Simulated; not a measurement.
# Difluoromethane (CH2F2): a ladder of functionals and wavefunction methods

How much do the methods differ for difluoromethane (CH2F2)? The plan is to run it at one geometry with functionals of several rungs and with coupled cluster. The yardstick is the atomisation energy at the CCSD(T) limit.

Computed with an electronic-structure code, Gaussian basis. Level: functionals in def2-TZVPP, the program's frozen cores in correlated methods.

Levels to be run: LDA (SPW92), PBE-D4, revPBE-D4, BLYP-D4, r2SCAN-D4, B97M-V, PBE0-D4, B3LYP-D4, r2SCANh-D4, r2SCAN0-D4, HSE06-D4, BHLYP-D4, CAM-B3LYP-D4, LC-ωPBE, ωB97X-V, ωB97M-V, B2PLYP, PBE-QIDH; CCSD(T)/def2-SVP; CCSD(T)/def2-TZVPP; CCSD(T)/def2-QZVPP; extrapolation to the limit; RPA on PBE.

**Experimental background.**

Difluoromethane is a near-prolate asymmetric top, and its rotational constants are A = 1.639, B = 0.354 and C = 0.309 cm⁻¹ [4]. Compiled values of the gas-phase electric dipole moment are 1.97 D [8], 1.978 D [9] and 6.54 × 10⁻³⁰ C m [7]; the last is an older value and, once converted, slightly below the other two.

Three ground-state vibrational wavenumbers come from an older compilation: 1508 cm⁻¹ for the CH₂ deformation ν₂, 1079 cm⁻¹ for the C–F stretch ν₃ and 532 cm⁻¹ for the CF₂ deformation ν₄ [12]. The ν₃ value is unusual, since this fundamental is normally placed near 1110 cm⁻¹.

The standard enthalpy of formation of the gas is given as −452.2 kJ/mol [5] and −452.3 kJ/mol [6]. An older compiled value, −106.3 kcal/mol [2], is less negative by about 7 kJ/mol. The atomization enthalpy of 420.1 kcal/mol [2] probably rests on that older value and would then be slightly too low. A static calculation leaves out the zero-point energy, roughly 20 kcal/mol, and so gives a larger atomization energy than the measured enthalpy.

The first ionisation energy is 12.71 eV [10]. Dissociative photoionization to CHF₂⁺ and a hydrogen atom has a 0 K onset of 13.060 ± 0.015 eV [1]. The C 1s binding energy, from X-ray photoelectron spectroscopy of the gas, is 296.4 ± 0.2 eV [3].

In the vacuum-ultraviolet absorption spectrum, the first band is centred on 9.28 eV, a value quoted from earlier work that compared absorption with fluorescence [11]. The second band, recorded with synchrotron radiation on commercial gas at room temperature, is most intense at 10.285 eV, above its apparent onset; it is assigned to a Rydberg state with n = 3, whereas the first band is described as largely valence in character [11]. In a reanalysed earlier spectrum, a peak at 11.732 eV is assigned, with the help of a calculation, to the 3¹B₁ valence state, which accounts for some of the peaks in the third band but not for its whole range [11]. The most intense band of the spectrum, also from earlier data, is about 2 eV wide with a broad maximum near 15.7 eV; it overlaps the band before it and is held to contain both valence and Rydberg states, so the maximum is not the energy of a single transition [11].

Sources

[1] a printed reference work, on dissociative photoionization thermochemistry of fluorinated ethenes
[2] a printed reference work, on atomization energies and formation heats of organic molecules
[3] a printed reference work, on core-level binding energies of small gas molecules
[4] a printed reference work, on rotational constants, vibrational frequencies and rotation barriers of molecules
[5] a printed reference work, on standard thermodynamic properties of carbon compounds
[6] a printed reference work, on standard thermodynamic properties of chemical substances
[7] a printed reference work, on molecular polarisabilities and hyperpolarisabilities of small molecules
[8] a printed reference work, on gas-phase electric dipole moments of small molecules
[9] a printed reference work, on electric dipole moments of small molecules
[10] a printed reference work, on gas-phase proton affinities and ionisation energies
[11] "The valence and Rydberg states of difluoromethane: A combined experimental vacuum ultraviolet spectrum absorption and theoretical study by ab initio configuration interaction and density functional computations" (2023, arXiv:2307.13354)
[12] a printed reference work, on photoelectron spectra of fluoromethanes and halogenated ethane

Compared below:

Active Thermochemical Tables 1.112 reports, for the gas of CH2F2 at 298.15 K: enthalpy of formation -451.04 ± 0.46 kJ/mol.

How close the calculation comes is told below.

### Step 1. Structure used throughout

All runs share one geometry, relaxed beforehand with PBE0-D4 in a triple-zeta def2 set.

SMILES `FCF`, 5 atoms, charge 0, spin multiplicity 1.

Atoms are counted from 1 here; the program's logs count them from 0.

Bond lengths: F1–C2 1.351 Å, C2–F3 1.351 Å, C2–H4 1.093 Å, C2–H5 1.093 Å. Angles: F1–C2–F3 108.6°, F1–C2–H4 108.8°, F1–C2–H5 108.8°, F3–C2–H4 108.8°, F3–C2–H5 108.8°, H4–C2–H5 113.0°.

### Step 2. LDA

This LDA is Slater exchange with PW92 correlation.

in.yaml

```yaml
crystal:
  periodic: [false, false, false]
  atoms:
    - {symbol: F, position_ang: [-1.073303, 0.191197, 0.698297]}
    - {symbol: C, position_ang: [0.010119, -0.016869, -0.082285]}
    - {symbol: F, position_ang: [1.090498, -0.179152, 0.713245]}
    - {symbol: H, position_ang: [-0.142677, -0.932938, -0.659525]}
    - {symbol: H, position_ang: [0.165262, 0.864163, -0.711132]}
basis:
  gaussian: {orbitals: def2-TZVPP}
hamiltonian: {xc: lda}
output: {orbitals: {seedname: orbitals}}
```

On the command line:

```bash
$ dft run in.yaml --threads 2 --pin off --events-out ev --progress --plain --max-ram 32768MiB --backend cpu
```

Standard output (excerpt; [...] marks lines left out):

```text
Functional definition: SPW92
  name "SPW92"
  cite "Dirac, Proc. Camb. Phil. Soc. 26, 376 (1930) doi:10.1017/S0305004100016108"
  cite "Slater, Phys. Rev. 81, 385 (1951) doi:10.1103/PhysRev.81.385"
  cite "Perdew & Wang, Phys. Rev. B 45, 13244 (1992) doi:10.1103/PhysRevB.45.13244"
[...]
610 factors; their error is unknown
[...]
mean field -6461.47057677 eV, -237.4546639543 hartree, gradient 2.8e-5 eV, S^2 0.000000; 0 other end points of the search recorded, 0 dependent functions left out
reference -6461.47059834 eV, -237.4546647471 hartree; 13, 13 occupied and 108, 108 virtual orbitals, 610 factors
Total energy: -6461.47059834 eV, -237.4546647471 hartree
```

It took 0.4 s on 2 threads, shared host.

With the free atoms at this level, -6439.060 eV in sum, the atomisation energy is 22.411 eV. HOMO -8.14 eV, LUMO 0.82 eV.

### Step 3. PBE-D4 (GGA)

Changes to in.yaml since step 2:

```diff
@@ -10,3 +10,3 @@
   gaussian: {orbitals: def2-TZVPP}
-hamiltonian: {xc: lda}
-output: {orbitals: {seedname: orbitals}}
+hamiltonian: {xc: pbe, dispersion: d4}
+output: {forces: true, orbitals: {seedname: orbitals}}
```

Same command.

Standard output (excerpt; [...] marks lines left out):

```text
Functional definition: PBE
  name "PBE"
  cite "Perdew, Burke & Ernzerhof, Phys. Rev. Lett. 77, 3865 (1996) doi:10.1103/PhysRevLett.77.3865"
  parent pbe
[...]
610 factors; their error is unknown
[...]
mean field -6499.48881508 eV, -238.8518084426 hartree, gradient 2.2e-5 eV, S^2 0.000000; 0 other end points of the search recorded, 0 dependent functions left out
[...]
Atom 1 at     0.010119    -0.016869    -0.082285 Å, force     0.001110    -0.013746    -0.472049 eV/Å
Atom 2 at     1.090498    -0.179152     0.713245 Å, force     0.668228    -0.102310     0.424602 eV/Å
Atom 3 at    -0.142677    -0.932938    -0.659525 Å, force    -0.039149    -0.235735    -0.177377 eV/Å
Atom 4 at     0.165262     0.864163    -0.711132 Å, force     0.039809     0.225054    -0.190610 eV/Å
Dipole moment:     0.000686    -0.010389    -0.357679 e Å
```

It took 0.8 s on 2 threads, shared host.

With the free atoms at this level, -6479.941 eV in sum, the atomisation energy is 19.584 eV. HOMO -8.03 eV, LUMO 0.93 eV.

### Step 4. revPBE-D4 (GGA)

Changes to in.yaml since step 3:

```diff
@@ -10,3 +10,3 @@
   gaussian: {orbitals: def2-TZVPP}
-hamiltonian: {xc: pbe, dispersion: d4}
-output: {forces: true, orbitals: {seedname: orbitals}}
+hamiltonian: {xc: {name: revPBE}, dispersion: d4}
+output: {orbitals: {seedname: orbitals}}
```

The command is unchanged.

Standard output (excerpt; [...] marks lines left out):

```text
Functional definition: revPBE
  name "revPBE"
  cite "Zhang & Yang, Phys. Rev. Lett. 80, 890 (1998) doi:10.1103/PhysRevLett.80.890"
  cite "Perdew, Burke & Ernzerhof, Phys. Rev. Lett. 77, 3865 (1996) doi:10.1103/PhysRevLett.77.3865"
[...]
610 factors; their error is unknown
[...]
mean field -6503.88460146 eV, -239.0133506122 hartree, gradient 2.2e-5 eV, S^2 0.000000; 0 other end points of the search recorded, 0 dependent functions left out
reference -6503.88463071 eV, -239.0133516871 hartree; 13, 13 occupied and 108, 108 virtual orbitals, 610 factors
Total energy: -6504.04272738 eV, -239.0191616329 hartree
```

Wall time 0.65 s (2 threads, shared host).

With the free atoms at this level, -6485.115 eV in sum, the atomisation energy is 18.928 eV. HOMO -7.98 eV, LUMO 0.98 eV.

### Step 5. BLYP-D4 (GGA)

Changes to in.yaml since step 4:

```diff
@@ -10,3 +10,3 @@
   gaussian: {orbitals: def2-TZVPP}
-hamiltonian: {xc: {name: revPBE}, dispersion: d4}
+hamiltonian: {xc: {name: BLYP}, dispersion: d4}
 output: {orbitals: {seedname: orbitals}}
```

The command is unchanged.

Standard output (excerpt; [...] marks lines left out):

```text
Functional definition: BLYP
  name "BLYP"
  cite "Becke, Phys. Rev. A 38, 3098 (1988) doi:10.1103/PhysRevA.38.3098"
  cite "Lee, Yang & Parr, Phys. Rev. B 37, 785 (1988) doi:10.1103/PhysRevB.37.785"
[...]
610 factors; their error is unknown
[...]
mean field -6505.17065494 eV, -239.0606122061 hartree, gradient 7.3e-5 eV, S^2 0.000000; 0 other end points of the search recorded, 0 dependent functions left out
reference -6505.17087714 eV, -239.0606203718 hartree; 13, 13 occupied and 108, 108 virtual orbitals, 610 factors
Total energy: -6505.25824123 eV, -239.0638309428 hartree
```

Run time: 0.65 s. Hardware: 2 threads, shared host.

With the free atoms at this level, -6486.198 eV in sum, the atomisation energy is 19.060 eV. HOMO -8.02 eV, LUMO 0.84 eV.

### Step 6. r2SCAN-D4 (meta-GGA)

Changes to in.yaml since step 5:

```diff
@@ -10,3 +10,3 @@
   gaussian: {orbitals: def2-TZVPP}
-hamiltonian: {xc: {name: BLYP}, dispersion: d4}
-output: {orbitals: {seedname: orbitals}}
+hamiltonian: {xc: r2scan, dispersion: d4}
+output: {forces: true, orbitals: {seedname: orbitals}}
```

The command is unchanged.

Standard output (excerpt; [...] marks lines left out):

```text
Functional definition: r2SCAN
  name "r2SCAN"
  cite "Furness, Kaplan, Ning, Perdew & Sun, J. Phys. Chem. Lett. 11, 8208 (2020) doi:10.1021/acs.jpclett.0c02405"
  cite "Furness, Kaplan, Ning, Perdew & Sun, J. Phys. Chem. Lett. 11, 9248 (2020) doi:10.1021/acs.jpclett.0c03077"
  parent r2scan
[...]
610 factors; their error is unknown
[...]
Atom 1 at     0.010119    -0.016869    -0.082285 Å, force     0.001012    -0.012201    -0.418821 eV/Å
Atom 2 at     1.090498    -0.179152     0.713245 Å, force     0.269492    -0.040018     0.214526 eV/Å
Atom 3 at    -0.142677    -0.932938    -0.659525 Å, force    -0.002481    -0.014436    -0.002875 eV/Å
Atom 4 at     0.165262     0.864163    -0.711132 Å, force     0.002436     0.014255    -0.003699 eV/Å
Dipole moment:     0.000717    -0.010856    -0.373758 e Å
```

It took 1.5 s on 2 threads, shared host.

With the free atoms at this level, -6484.148 eV in sum, the atomisation energy is 18.991 eV. HOMO -8.45 eV, LUMO 1.81 eV.

### Step 7. B97M-V (meta-GGA)

Changes to in.yaml since step 6:

```diff
@@ -10,3 +10,3 @@
   gaussian: {orbitals: def2-TZVPP}
-hamiltonian: {xc: r2scan, dispersion: d4}
-output: {forces: true, orbitals: {seedname: orbitals}}
+hamiltonian: {xc: {name: B97M-V}}
+output: {orbitals: {seedname: orbitals}}
```

Same command.

Standard output (excerpt; [...] marks lines left out):

```text
Functional definition: B97M-V
  name "B97M-V"
  cite "Mardirossian & Head-Gordon, J. Chem. Phys. 142, 074111 (2015) doi:10.1063/1.4907719"
  cite "Becke, J. Chem. Phys. 107, 8554 (1997) doi:10.1063/1.475007"
  cite "Vydrov & Van Voorhis, J. Chem. Phys. 133, 244103 (2010) doi:10.1063/1.3521275"
  # Of w^i u^j: cxij and so on, Table III.
[...]
  gx(w, u) = cx00 + cx01*u + cx02*u^2 + (cx10 + cx11*u)*w
[...]
  gos(w, u) = cos00 + cos01*u + cos03*u^3 + cos10*w + cos32*w^3*u^2
[...]
      + integral(e_c_pw_mod_opposite_spin*gos(b97_w_opposite, b97_u_opposite)) + vv10(b, c)
610 factors; their error is unknown
[...]
mean field -6503.99192101 eV, -239.0172945330 hartree, gradient 5.3e-5 eV, S^2 0.000000; 0 other end points of the search recorded, 0 dependent functions left out
reference -6503.99195497 eV, -239.0172957811 hartree; 13, 13 occupied and 108, 108 virtual orbitals, 610 factors
Total energy: -6503.99195497 eV, -239.0172957811 hartree
```

It took 2.2 s on 2 threads, shared host.

Atomisation energy: 18.882 eV (free atoms -6485.110 eV, run apart). HOMO -8.61 eV, LUMO 1.13 eV.

### Step 8. PBE0-D4 (hybrid)

Changes to in.yaml since step 7:

```diff
@@ -10,3 +10,3 @@
   gaussian: {orbitals: def2-TZVPP}
-hamiltonian: {xc: {name: B97M-V}}
+hamiltonian: {xc: pbe0, dispersion: d4}
 output: {orbitals: {seedname: orbitals}}
```

Same command.

Standard output (excerpt; [...] marks lines left out):

```text
Functional definition: PBE0
  name "PBE0"
  cite "Adamo & Barone, J. Chem. Phys. 110, 6158 (1999) doi:10.1063/1.478522"
  cite "Perdew, Burke & Ernzerhof, Phys. Rev. Lett. 77, 3865 (1996) doi:10.1103/PhysRevLett.77.3865"
  parent pbe
[...]
610 factors; their error is unknown
[...]
mean field -6499.57872174 eV, -238.8551124513 hartree, gradient 8.4e-5 eV, S^2 0.000000; 0 other end points of the search recorded, 0 dependent functions left out
reference -6499.57873851 eV, -238.8551130676 hartree; 13, 13 occupied and 108, 108 virtual orbitals, 610 factors
Total energy: -6499.60836434 eV, -238.8562017969 hartree
```

It took 0.76 s on 2 threads, shared host.

With the free atoms at this level, -6480.658 eV in sum, the atomisation energy is 18.950 eV. HOMO -9.88 eV, LUMO 1.77 eV.

### Step 9. B3LYP-D4 (hybrid)

B3LYP here takes the VWN-RPA correlation.

Changes to in.yaml since step 8:

```diff
@@ -10,3 +10,3 @@
   gaussian: {orbitals: def2-TZVPP}
-hamiltonian: {xc: pbe0, dispersion: d4}
-output: {orbitals: {seedname: orbitals}}
+hamiltonian: {xc: {name: B3LYP}, dispersion: d4}
+output: {forces: true, orbitals: {seedname: orbitals}}
```

The command is unchanged.

Standard output (excerpt; [...] marks lines left out):

```text
Functional definition: B3LYP
  name "B3LYP"
  cite "Stephens, Devlin, Chabalowski & Frisch, J. Phys. Chem. 98, 11623 (1994) doi:10.1021/j100096a001"
  cite "Becke, Phys. Rev. A 38, 3098 (1988) doi:10.1103/PhysRevA.38.3098"
  cite "Lee, Yang & Parr, Phys. Rev. B 37, 785 (1988) doi:10.1103/PhysRevB.37.785"
  cite "Vosko, Wilk & Nusair, Can. J. Phys. 58, 1200 (1980) doi:10.1139/p80-159"
[...]
610 factors; their error is unknown
[...]
Atom 1 at     0.010119    -0.016869    -0.082285 Å, force     0.001193    -0.014825    -0.509139 eV/Å
Atom 2 at     1.090498    -0.179152     0.713245 Å, force     0.339450    -0.051536     0.230869 eV/Å
Atom 3 at    -0.142677    -0.932938    -0.659525 Å, force     0.010495     0.062478     0.024239 eV/Å
Atom 4 at     0.165262     0.864163    -0.711132 Å, force    -0.010656    -0.060956     0.027783 eV/Å
Dipole moment:     0.000748    -0.011327    -0.389960 e Å
```

Run time: 1 s. Hardware: 2 threads, shared host.

Atomisation energy: 18.897 eV (free atoms -6487.306 eV, run apart). HOMO -9.67 eV, LUMO 1.36 eV.

### Step 10. r2SCANh-D4 (hybrid)

Changes to in.yaml since step 9:

```diff
@@ -10,3 +10,3 @@
   gaussian: {orbitals: def2-TZVPP}
-hamiltonian: {xc: {name: B3LYP}, dispersion: d4}
-output: {forces: true, orbitals: {seedname: orbitals}}
+hamiltonian: {xc: {name: r2SCANh}, dispersion: d4}
+output: {orbitals: {seedname: orbitals}}
```

Same command.

Standard output (excerpt; [...] marks lines left out):

```text
Functional definition: r2SCANh
  name "r2SCANh"
  cite "Bursch, Neugebauer, Ehlert & Grimme, J. Chem. Phys. 156, 134105 (2022) doi:10.1063/5.0086040"
  cite "Furness, Kaplan, Ning, Perdew & Sun, J. Phys. Chem. Lett. 11, 8208 (2020) doi:10.1021/acs.jpclett.0c02405"
  cite "Furness, Kaplan, Ning, Perdew & Sun, J. Phys. Chem. Lett. 11, 9248 (2020) doi:10.1021/acs.jpclett.0c03077"
  parent r2scan
[...]
610 factors; their error is unknown
[...]
mean field -6502.78498405 eV, -238.9729404178 hartree, gradient 7.2e-5 eV, S^2 0.000000; 0 other end points of the search recorded, 0 dependent functions left out
reference -6502.78499007 eV, -238.9729406390 hartree; 13, 13 occupied and 108, 108 virtual orbitals, 610 factors
Total energy: -6502.79382135 eV, -238.9732651827 hartree
```

Wall time 1.4 s (2 threads, shared host).

With the free atoms at this level, -6484.010 eV in sum, the atomisation energy is 18.784 eV. HOMO -9.14 eV, LUMO 2.06 eV.

### Step 11. r2SCAN0-D4 (hybrid)

Changes to in.yaml since step 10:

```diff
@@ -10,3 +10,3 @@
   gaussian: {orbitals: def2-TZVPP}
-hamiltonian: {xc: {name: r2SCANh}, dispersion: d4}
+hamiltonian: {xc: {name: r2SCAN0}, dispersion: d4}
 output: {orbitals: {seedname: orbitals}}
```

The command is unchanged.

Standard output (excerpt; [...] marks lines left out):

```text
Functional definition: r2SCAN0
  name "r2SCAN0"
  cite "Bursch, Neugebauer, Ehlert & Grimme, J. Chem. Phys. 156, 134105 (2022) doi:10.1063/5.0086040"
  cite "Furness, Kaplan, Ning, Perdew & Sun, J. Phys. Chem. Lett. 11, 8208 (2020) doi:10.1021/acs.jpclett.0c02405"
  cite "Furness, Kaplan, Ning, Perdew & Sun, J. Phys. Chem. Lett. 11, 9248 (2020) doi:10.1021/acs.jpclett.0c03077"
  parent r2scan
[...]
610 factors; their error is unknown
[...]
mean field -6502.28874235 eV, -238.9547038719 hartree, gradient 5.6e-6 eV, S^2 0.000000; 0 other end points of the search recorded, 0 dependent functions left out
reference -6502.28874753 eV, -238.9547040622 hartree; 13, 13 occupied and 108, 108 virtual orbitals, 610 factors
Total energy: -6502.29842553 eV, -238.9550597220 hartree
```

Wall time 1.4 s (2 threads, shared host).

Atomisation energy: 18.487 eV (free atoms -6483.811 eV, run apart). HOMO -10.17 eV, LUMO 2.41 eV.

### Step 12. HSE06-D4 (hybrid)

HSE06 is the plane-wave form, built on full-range PBE exchange.

Changes to in.yaml since step 11:

```diff
@@ -10,3 +10,3 @@
   gaussian: {orbitals: def2-TZVPP}
-hamiltonian: {xc: {name: r2SCAN0}, dispersion: d4}
+hamiltonian: {xc: hse06, dispersion: d4}
 output: {orbitals: {seedname: orbitals}}
```

Launched as before.

Standard output (excerpt; [...] marks lines left out):

```text
Functional definition: HSE06
  name "HSE06"
  cite "Heyd, Scuseria & Ernzerhof, J. Chem. Phys. 118, 8207 (2003) doi:10.1063/1.1564060"
  cite "Krukau, Vydrov, Izmaylov & Scuseria, J. Chem. Phys. 125, 224106 (2006) doi:10.1063/1.2404663"
  cite "Heyd & Scuseria, J. Chem. Phys. 120, 7274 (2004) doi:10.1063/1.1668634"
  cite "Ernzerhof & Perdew, J. Chem. Phys. 109, 3313 (1998) doi:10.1063/1.476928"
[...]
610 factors; their error is unknown
58 factors; integrals over basis functions are off by at most 3.9e-7 eV
[...]
mean field -6499.30253013 eV, -238.8449625967 hartree, gradient 7.3e-5 eV, S^2 0.000000; 0 other end points of the search recorded, 0 dependent functions left out
reference -6499.30255249 eV, -238.8449634184 hartree; 13, 13 occupied and 108, 108 virtual orbitals, 610 factors
Total energy: -6499.32939722 eV, -238.8459499443 hartree
```

Run time: 0.86 s. Hardware: 2 threads, shared host.

Atomisation energy: 18.973 eV (free atoms -6480.357 eV, run apart). HOMO -9.47 eV, LUMO 1.40 eV.

### Step 13. BHLYP-D4 (hybrid)

Changes to in.yaml since step 12:

```diff
@@ -10,3 +10,3 @@
   gaussian: {orbitals: def2-TZVPP}
-hamiltonian: {xc: hse06, dispersion: d4}
+hamiltonian: {xc: {name: BHLYP}, dispersion: d4}
 output: {orbitals: {seedname: orbitals}}
```

Launched as before.

Standard output (excerpt; [...] marks lines left out):

```text
Functional definition: BHLYP
  name "BHLYP"
  cite "Becke, J. Chem. Phys. 98, 1372 (1993) doi:10.1063/1.464304"
  cite "Becke, Phys. Rev. A 38, 3098 (1988) doi:10.1103/PhysRevA.38.3098"
  cite "Lee, Yang & Parr, Phys. Rev. B 37, 785 (1988) doi:10.1103/PhysRevB.37.785"
[...]
689 factors; their error is unknown
[...]
mean field -6503.39676496 eV, -238.9954229515 hartree, gradient 1.1e-5 eV, S^2 0.000000; 0 other end points of the search recorded, 0 dependent functions left out
reference -6503.39687135 eV, -238.9954268613 hartree; 13, 13 occupied and 108, 108 virtual orbitals, 689 factors
Total energy: -6503.43359332 eV, -238.9967763689 hartree
```

It took 0.85 s on 2 threads, shared host.

Atomisation energy: 18.031 eV (free atoms -6485.403 eV, run apart). HOMO -11.74 eV, LUMO 2.32 eV.

### Step 14. CAM-B3LYP-D4 (range-separated)

Changes to in.yaml since step 13:

```diff
@@ -10,3 +10,3 @@
   gaussian: {orbitals: def2-TZVPP}
-hamiltonian: {xc: {name: BHLYP}, dispersion: d4}
+hamiltonian: {xc: {name: CAM-B3LYP}, dispersion: d4}
 output: {orbitals: {seedname: orbitals}}
```

The command is unchanged.

Standard output (excerpt; [...] marks lines left out):

```text
Functional definition: CAM-B3LYP
  name "CAM-B3LYP"
  cite "Yanai, Tew & Handy, Chem. Phys. Lett. 393, 51 (2004) doi:10.1016/j.cplett.2004.06.011"
  cite "Iikura, Tsuneda, Yanai & Hirao, J. Chem. Phys. 115, 3540 (2001) doi:10.1063/1.1383587"
  cite "Becke, Phys. Rev. A 38, 3098 (1988) doi:10.1103/PhysRevA.38.3098"
  cite "Lee, Yang & Parr, Phys. Rev. B 37, 785 (1988) doi:10.1103/PhysRevB.37.785"
[...]
  # Exact exchange under (alpha + beta erf(omega r))/r, Becke's under what is left of 1/r.
[...]
610 factors; their error is unknown
135 factors; integrals over basis functions are off by at most 9.2e-6 eV
[...]
mean field -6504.31287226 eV, -239.0290892738 hartree, gradient 1.6e-5 eV, S^2 0.000000; 0 other end points of the search recorded, 0 dependent functions left out
reference -6504.31295039 eV, -239.0290921452 hartree; 13, 13 occupied and 108, 108 virtual orbitals, 610 factors
Total energy: -6504.34166425 eV, -239.0301473602 hartree
```

Run time: 1 s. Hardware: 2 threads, shared host.

Atomisation energy: 19.097 eV (free atoms -6485.245 eV, run apart). HOMO -11.45 eV, LUMO 2.50 eV.

(Part 1 of 2 ends here.)
